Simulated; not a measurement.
# AlNi3 (Pm-3m): from the listed cell to zero pressure

Where does the pressure of AlNi3 (Pm-3m) vanish?

Program: an electronic-structure code. Level of theory: DFT PBE, scalar-relativistic, plane waves, PAW. These are calculated values, not measurements.

**Experimental background.**

Stoichiometric Ni₃Al is a weak itinerant ferromagnet at ambient pressure, with an average ordered moment of 0.075 μB per Ni at low temperature and in low field, as quoted from earlier work [1]. The Curie temperature is 41 ± 1 K, from resistivity and magnetic susceptibility on samples similar to those of the pressure study [1]; the same paper also quotes 42 K [1].

Under hydrostatic pressure the Curie temperature falls towards zero at 82 ± 2 kbar [1]. This critical pressure comes from the resistivity of an annealed stoichiometric single crystal in a diamond anvil cell, and is marked by a peak in the T² coefficient [1]. It tests the calculated loss of magnetism under compression, while the moment tests the ambient ground state. Spin fluctuations, largely missing from a static density-functional calculation, lower both the moment and the critical pressure.

Compiled lattice parameters are 3.567 Å [2] and 0.357 nm [3], which agree to rounding. The compiled density, 7.5 g/cm³ [5], is a coarse check on the cell. Young's modulus is given as 178.5 GPa [5] and 25.9 × 10⁶ psi [4], the same stiffness in different units. Because the crystal is elastically anisotropic, one such modulus cannot test the separate elastic constants. Ni₃Al also exists over a range of composition, so these compiled figures are general checks, not fine tests.

Sources

[1] "Spin-fluctuation dominated electrical transport of Ni3Al at high pressure" (2004, arXiv:cond-mat/0411451)
[2] a printed reference work, on crystal structures of perovskite-related and ordered intermetallic compounds
[3] a printed reference work, on structure and creep of intermetallic compounds
[4] a printed reference work, on mechanical properties of ordered intermetallic compounds
[5] a printed reference work, on refractory metal alloys and structural intermetallic compounds

This is context; the session makes no direct comparison.

## Step 1: The structure to begin with

The structure is cubic, space group Pm-3m (No. 221). Conventional cell: a = 3.523 Å, b = 3.523 Å, c = 3.523 Å, α = 90.00°, β = 90.00°, γ = 90.00°. Al (site symmetry m-3m) is surrounded by 12 Ni at 2.49 Å. Ni (site symmetry 4/mmm) is surrounded by 4 Al at 2.49 Å and 8 Ni at 2.49 Å.

Coordinates:

```cif
data_structure
_symmetry_space_group_name_H-M 'P 1'
_symmetry_Int_Tables_number 1
_cell_length_a 3.5231
_cell_length_b 3.5231
_cell_length_c 3.5231
_cell_angle_alpha 90.000
_cell_angle_beta 90.000
_cell_angle_gamma 90.000
_cell_volume 43.73
loop_
_atom_site_label
_atom_site_type_symbol
_atom_site_fract_x
_atom_site_fract_y
_atom_site_fract_z
_atom_site_occupancy
Al1 Al 0.00000 0.00000 0.00000 1
Ni1 Ni 0.00000 0.50000 0.50000 1
Ni2 Ni 0.50000 0.00000 0.50000 1
Ni3 Ni 0.50000 0.50000 0.00000 1
```

The moments start at Ni 0.80 μB.

## Step 2: First run, at the start cell

File input.yaml:

```yaml
crystal:
  lattice:
    - [3.5230547267, 0.0, 0.0]
    - [0.0, 3.5230547267, 0.0]
    - [0.0, 0.0, 3.5230547267]
  atoms:
    - { symbol: Al, position: [0.0, 0.0, 0.0] }
    - { symbol: Ni, position: [0.0, 0.5, 0.5], spin: 0.8 }
    - { symbol: Ni, position: [0.5, 0.0, 0.5], spin: 0.8 }
    - { symbol: Ni, position: [0.5, 0.5, 0.0], spin: 0.8 }
basis:
  ecutwfc: 420
  ecutrho_ratio: 4
kpoints:
  mp_grid: { grid: [12, 12, 12] }
hamiltonian:
  xc: pbe
scf:
  occupations: { method: gaussian, width: 0.05 }
output:
  forces: true
  stress: true
  eigenvalues: true
  populations: true
magnetization:
  spin_polarized: true
```

Launch:

```sh
$ dft run input.yaml --threads 2 --pin off --max-ram 5120MiB --backend cpu --events-out ev --progress --plain --runs-dir out
```

The log of the run:

```text
Warning: RAYON_NUM_THREADS=2 ignored (pool sized by the plan → 2); use --threads N
Engine: dft, x86_64-unknown-linux-gnu
Pseudopotentials: kind: paw
Pseudopotential: Al, paw, valence charge 3, recommended cutoff 420 eV (normal), Al.paw
Pseudopotential: Ni, paw, valence charge 18, recommended cutoff 420 eV (normal), Ni.paw
Functional definition: PBE
  parameter kappa = 0.804
  parameter beta = 0.06672455060314922
  exchange = pbe_x(kappa = kappa, mu = beta*pi^2/3)
  correlation = pbe_c(beta = beta)
Crystal: 4 atoms, lattice volume = 43.728 Å³
Basis set: ecut = 420 eV, 847 PW (Γ), exchange–correlation on 48×48×48 points (8 copies of the dense FFT grid, shifted against one another)
Bands: 36, of which v1, the nominal top of the filled ones, is band 29 counted from 1 (28 counted from 0)
Symmetry: 48 space group operations
Space group: Pm-3m (ITA 221), of the structure as read, at distance tolerance 3.5e-5 Å
Magnetic group: BNS 221.92 (UNI 1594), of the structure as read, at distance tolerance 3.5e-5 Å
k-points: 84 of 1728
Non-local potential: Al, projectors of the file, l = 0: 2, l = 1: 2, l = 2: 1
Non-local potential: Ni, projectors of the file, l = 0: 3, l = 1: 2, l = 2: 3, l = 3: 1
PAW form: soft (Blöchl's): semilocal exchange-correlation on the pseudo side does not see the compensation charge
PAW one-centre angular grid: Al, 110 points (default); XC on 64 Gauss nodes
PAW one-centre angular grid: Ni, 590 points (default); XC on 64 Gauss nodes
Initial density: superposition of atomic densities (chi_scale 0.1, normalization cell)
Starting moments: Σ|m| = 2.4 μB on 3 of 4 sites
Initial wavefunctions: pseudopotential atomic-orbital guess
Functional: x = pbe(κ = 0.804, μ = 0.2195149727645171), c = pbe(β = 0.06672455060314922)
SCF iter   1: F=—  HF=-18055.590318 eV  |F-HF|=—  |Δ(HF+E_count)|=         —  Δρ=8.92e-2 (↑8.92e-2 ↓3.33e-2)  dr2=2.19e0  dr2_m=9.11e-1  M=0.970 μB ∫|m|=1.203 μB  β_m=0.30  ethr=3.10e-3  ⟨swp⟩=5.7  Hψ=21404  notcnv=0  defer=43
Mixer restart at iter 1: flushing history
preconditioner: auto → Kerker (q_TF=auto, 2.852 Å⁻¹)  [metal: Δε(μ)=0.002 eV  Ē_g=7.962 eV  σ=0.050 eV  W_gap=0.02  n_scr=18 (ndim 8)  ℏωp=32.3 eV  f_vac=0.000  D(μ)=3.14/eV (n_scr^D=32)]
spin=Collinear: Kerker preconditioning applied to the charge; magnetization (m = ρ↑ − ρ↓) channel mixes plain (no charge-response kernel on spin).
SCF iter   2: F=—  HF=-18055.049771 eV  |F-HF|=—  |Δ(HF+E_count)|=   5.41e-1  Δρ=4.79e-2 (↑2.29e-2 ↓4.79e-2)  dr2=3.73e-1  dr2_m=4.10e-1  M=1.016 μB ∫|m|=1.216 μB  β_m=0.34  ethr=3.10e-3  ⟨swp⟩=2.1  Hψ=10052  notcnv=0  defer=344
SCF iter   3: F=—  HF=-18056.471019 eV  |F-HF|=—  |Δ(HF+E_count)|=    1.42e0  Δρ=3.87e-2 (↑1.46e-2 ↓3.87e-2)  dr2=3.86e-1  dr2_m=2.36e-1  M=0.947 μB ∫|m|=1.149 μB  β_m=0.41  ethr=6.55e-4  ⟨swp⟩=2.1  Hψ=9013  notcnv=0  defer=343
SCF iter   4: F=—  HF=-18058.024309 eV  |F-HF|=—  |Δ(HF+E_count)|=    1.55e0  Δρ=2.69e-2 (↑6.37e-3 ↓2.69e-2)  dr2=4.05e-1  dr2_m=6.23e-2  M=0.830 μB ∫|m|=1.020 μB  β_m=0.71  ethr=6.55e-4  ⟨swp⟩=2.9  Hψ=10268  notcnv=0  defer=339
SCF iter   5: F=—  HF=-18058.319020 eV  |F-HF|=—  |Δ(HF+E_count)|=   2.95e-1  Δρ=1.15e-2 (↑7.82e-3 ↓1.15e-2)  dr2=7.33e-2  dr2_m=1.72e-3  M=0.705 μB ∫|m|=0.888 μB  β_m=0.85  ethr=6.55e-4  ⟨swp⟩=3.0  Hψ=10917  notcnv=0  defer=344
SCF iter   6: F=—  HF=-18058.358601 eV  |F-HF|=—  |Δ(HF+E_count)|=   3.96e-2  Δρ=1.84e-3 (↑1.84e-3 ↓1.26e-3)  dr2=4.29e-3  dr2_m=2.97e-4  M=0.728 μB ∫|m|=0.920 μB  β_m=0.93  ethr=1.29e-4  ⟨swp⟩=2.1  Hψ=10260  notcnv=0  defer=334
SCF iter   7: F=—  HF=-18058.357868 eV  |F-HF|=—  |Δ(HF+E_count)|=   7.33e-4  Δρ=1.89e-3 (↑1.08e-3 ↓1.89e-3)  dr2=2.17e-3  dr2_m=7.53e-5  M=0.738 μB ∫|m|=0.930 μB  β_m=0.90  ethr=7.53e-6  ⟨swp⟩=2.0  Hψ=8264  notcnv=0  defer=334
SCF iter   8: F=—  HF=-18058.357750 eV  |F-HF|=—  |Δ(HF+E_count)|=   1.18e-4  Δρ=1.01e-4 (↑1.01e-4 ↓9.89e-5)  dr2=1.88e-5  dr2_m=5.83e-8  M=0.738 μB ∫|m|=0.931 μB  β_m=0.95  ethr=3.80e-6  ⟨swp⟩=2.0  Hψ=8475  notcnv=0  defer=334
SCF iter   9: F=—  HF=-18058.357764 eV  |F-HF|=—  |Δ(HF+E_count)|=   1.39e-5  Δρ=1.89e-4 (↑7.92e-5 ↓1.89e-4)  dr2=2.07e-5  dr2_m=1.35e-6  M=0.739 μB ∫|m|=0.932 μB  β_m=0.95  ethr=3.29e-8  ⟨swp⟩=2.1  Hψ=9462  notcnv=0  defer=334
SCF iter  10: F=—  HF=-18058.357763 eV  |F-HF|=—  |Δ(HF+E_count)|=   1.51e-6  Δρ=3.65e-5 (↑1.50e-5 ↓3.65e-5)  dr2=7.79e-7  dr2_m=5.33e-8  M=0.739 μB ∫|m|=0.932 μB  β_m=0.97  ethr=3.29e-8  ⟨swp⟩=2.0  Hψ=8329  notcnv=0  defer=334
SCF iter  11: F=—  HF=-18058.357763 eV  |F-HF|=—  |Δ(HF+E_count)|=   4.81e-8  Δρ=3.25e-6 (↑2.76e-6 ↓3.25e-6)  dr2=9.22e-9  dr2_m=3.37e-11  M=0.739 μB ∫|m|=0.932 μB  β_m=0.98  ethr=1.37e-9  ⟨swp⟩=2.2  Hψ=8966  notcnv=0  defer=334
SCF iter  12: F=-18058.357763 eV  HF=-18058.357763 eV  |F-HF|=1.08e-8  |Δ(HF+E_count)|=   1.50e-9  Δρ=4.19e-6 (↑2.41e-6 ↓4.19e-6)  dr2=1.28e-8  dr2_m=3.56e-10  M=0.739 μB ∫|m|=0.932 μB  ethr=1.62e-11  ⟨swp⟩=7.2  Hψ=24197  notcnv=0
SCF 1 converged in 12 iterations: F = -18058.357763 eV  dr2 = 1.28e-8
SCF converged after 12 iterations
Magnetization: 0.7389 μB (28.8695 up, 28.1305 down)
Absolute magnetization: 0.9324 μB (∫|ρ↑−ρ↓|, with the PAW one-centre terms)
Spin contamination: 0.0090 ħ² per cell (⟨S²⟩ above its minimum at these occupations)
Per-site moments (μB) at R_I (Å): [(-0.017028392139037698, 1.0276100536931165), (0.2746430877489782, 1.0276100536931165), (0.2746430877489784, 1.0276100536931165), (0.27464308774897833, 1.0276100536931165)]
Free energy (F): -18058.357763 eV
Harris-Foulkes:  -18058.357763 eV  (|F-HF|=1.08e-8)
Internal energy: -18058.354129 eV  (E = F + TS)
E sigma→0 (E₀):  -18058.355946 eV
Entropy (-TS):   -0.003633 eV (-0.908 meV/atom)
Fermi energy:    16.487367 eV
--- Per-component energies (eV) ---
  E_band       = -901.185798
  E_kinetic    = 879.183363
  E_local      = -11867.639075  (includes V_loc(G=0)·N_el)
  E_nonlocal   = 1916.826589
  E_hartree    = 5057.526557
  E_xc         = -297.754610
  E_vxc        = -361.821630  (∫ρ·V_xc dr)
  E_paw        = -5358.319119  (= ΣΔE_a)
  E_vpaw       = -1582.773734  (= ΣTr[D̂ρ^β])
  E_aug_tail   = 0.001709  (compensation charges beyond the density's cutoff)
  E_ewald      = -8388.179542
  E_smearing   = -0.003633  (= −TS)
  E_closure    = 0.000000  (closes the sum)
  Σ components = -18058.357763   (vs F -18058.357763, Δ=0.00e0)
--- Forces (eV/Å), atoms counted from 1 ---
  atom   1  Al    -0.00000000     0.00000000     0.00000000
  atom   2  Ni     0.00000000    -0.00000000     0.00000000
  atom   3  Ni     0.00000000    -0.00000000    -0.00000000
  atom   4  Ni     0.00000000     0.00000000    -0.00000000
  max |Σ_I F_I| component: 1.53e-28 eV/Å
--- Stress (GPa, compression-positive) ---
        7.302713       0.000000       0.000000
        0.000000       7.302713       0.000000
        0.000000       0.000000       7.302713
  P = ⅓ Tr σ = 7.3027 GPa (73.027 kbar)
--- Band table (eV; the first three rows and the last of 168) ---
  k-point 0 ↑: bands = ["-86.7212", "-86.6879", "-86.6879", "-47.1737", "-47.1737", "-47.1737", "-47.0897", "-47.0897", "-47.0897", "-47.0247", "-47.0247", "-47.0247", "6.2479", "11.9471", "12.6449", "12.6449", "13.0083", "13.0083", "13.0083", "15.0339", "15.0339", "15.0339", "15.8946", "15.8946", "16.2115", "16.3945", "16.3945", "16.3945", "17.3010", "17.3010", "17.3010", "23.1564", "23.1564", "24.0267", "28.9140", "28.9140"]
  k-point 1 ↑: bands = ["-86.7207", "-86.6884", "-86.6879", "-47.1722", "-47.1722", "-47.1713", "-47.0901", "-47.0901", "-47.0898", "-47.0273", "-47.0258", "-47.0258", "6.3348", "11.9753", "12.5940", "12.7006", "13.0234", "13.0234", "13.0290", "14.9838", "14.9838", "15.0111", "15.8429", "15.8958", "16.1737", "16.1737", "16.1789", "16.3946", "16.9472", "17.6339", "17.6339", "23.1479", "23.4394", "24.3147", "28.4956", "28.4956"]
  k-point 2 ↑: bands = ["-86.7192", "-86.6898", "-86.6879", "-47.1681", "-47.1681", "-47.1645", "-47.0913", "-47.0913", "-47.0901", "-47.0349", "-47.0288", "-47.0288", "6.5937", "12.0051", "12.4555", "12.8616", "13.0671", "13.0671", "13.0881", "14.8461", "14.8461", "14.9462", "15.6589", "15.8424", "15.8424", "15.8953", "16.0853", "16.2528", "16.3948", "18.2959", "18.2959", "23.1226", "23.7006", "25.4328", "27.2752", "27.2752"]
  k-point 83 ↓: bands = ["-86.3509", "-86.3509", "-86.3509", "-46.8546", "-46.8546", "-46.8546", "-46.8211", "-46.7267", "-46.7267", "-46.7267", "-46.6316", "-46.6316", "10.6991", "12.5460", "12.5460", "12.5460", "14.2914", "14.2914", "14.2914", "14.6081", "14.6081", "14.6081", "15.2726", "15.2726", "15.2726", "15.5604", "15.5604", "16.1517", "16.6106", "16.6106", "16.6106", "20.1578", "20.8149", "20.8149", "20.8149", "34.7346"]
--- Löwdin populations: 4 sites ---
  site symbol       q [e]    m [muB]
     0     Al      3.5495    -0.0458
     1     Ni     17.6263     0.2714
     2     Ni     17.6263     0.2714
     3     Ni     17.6263     0.2714
  spilling = 0.010027 (of n_electrons = 57.000000)
```

Run time: 14 s. Hardware: 2 threads of Intel Xeon at 2.70GHz, shared host; peak memory 0.54 GiB.

Read off: volume 10.932 Å³/atom, pressure 7.30 GPa, a metal on this mesh, moments in the atoms' spheres Ni 0.27 μB.

[end of part 1 of 2]
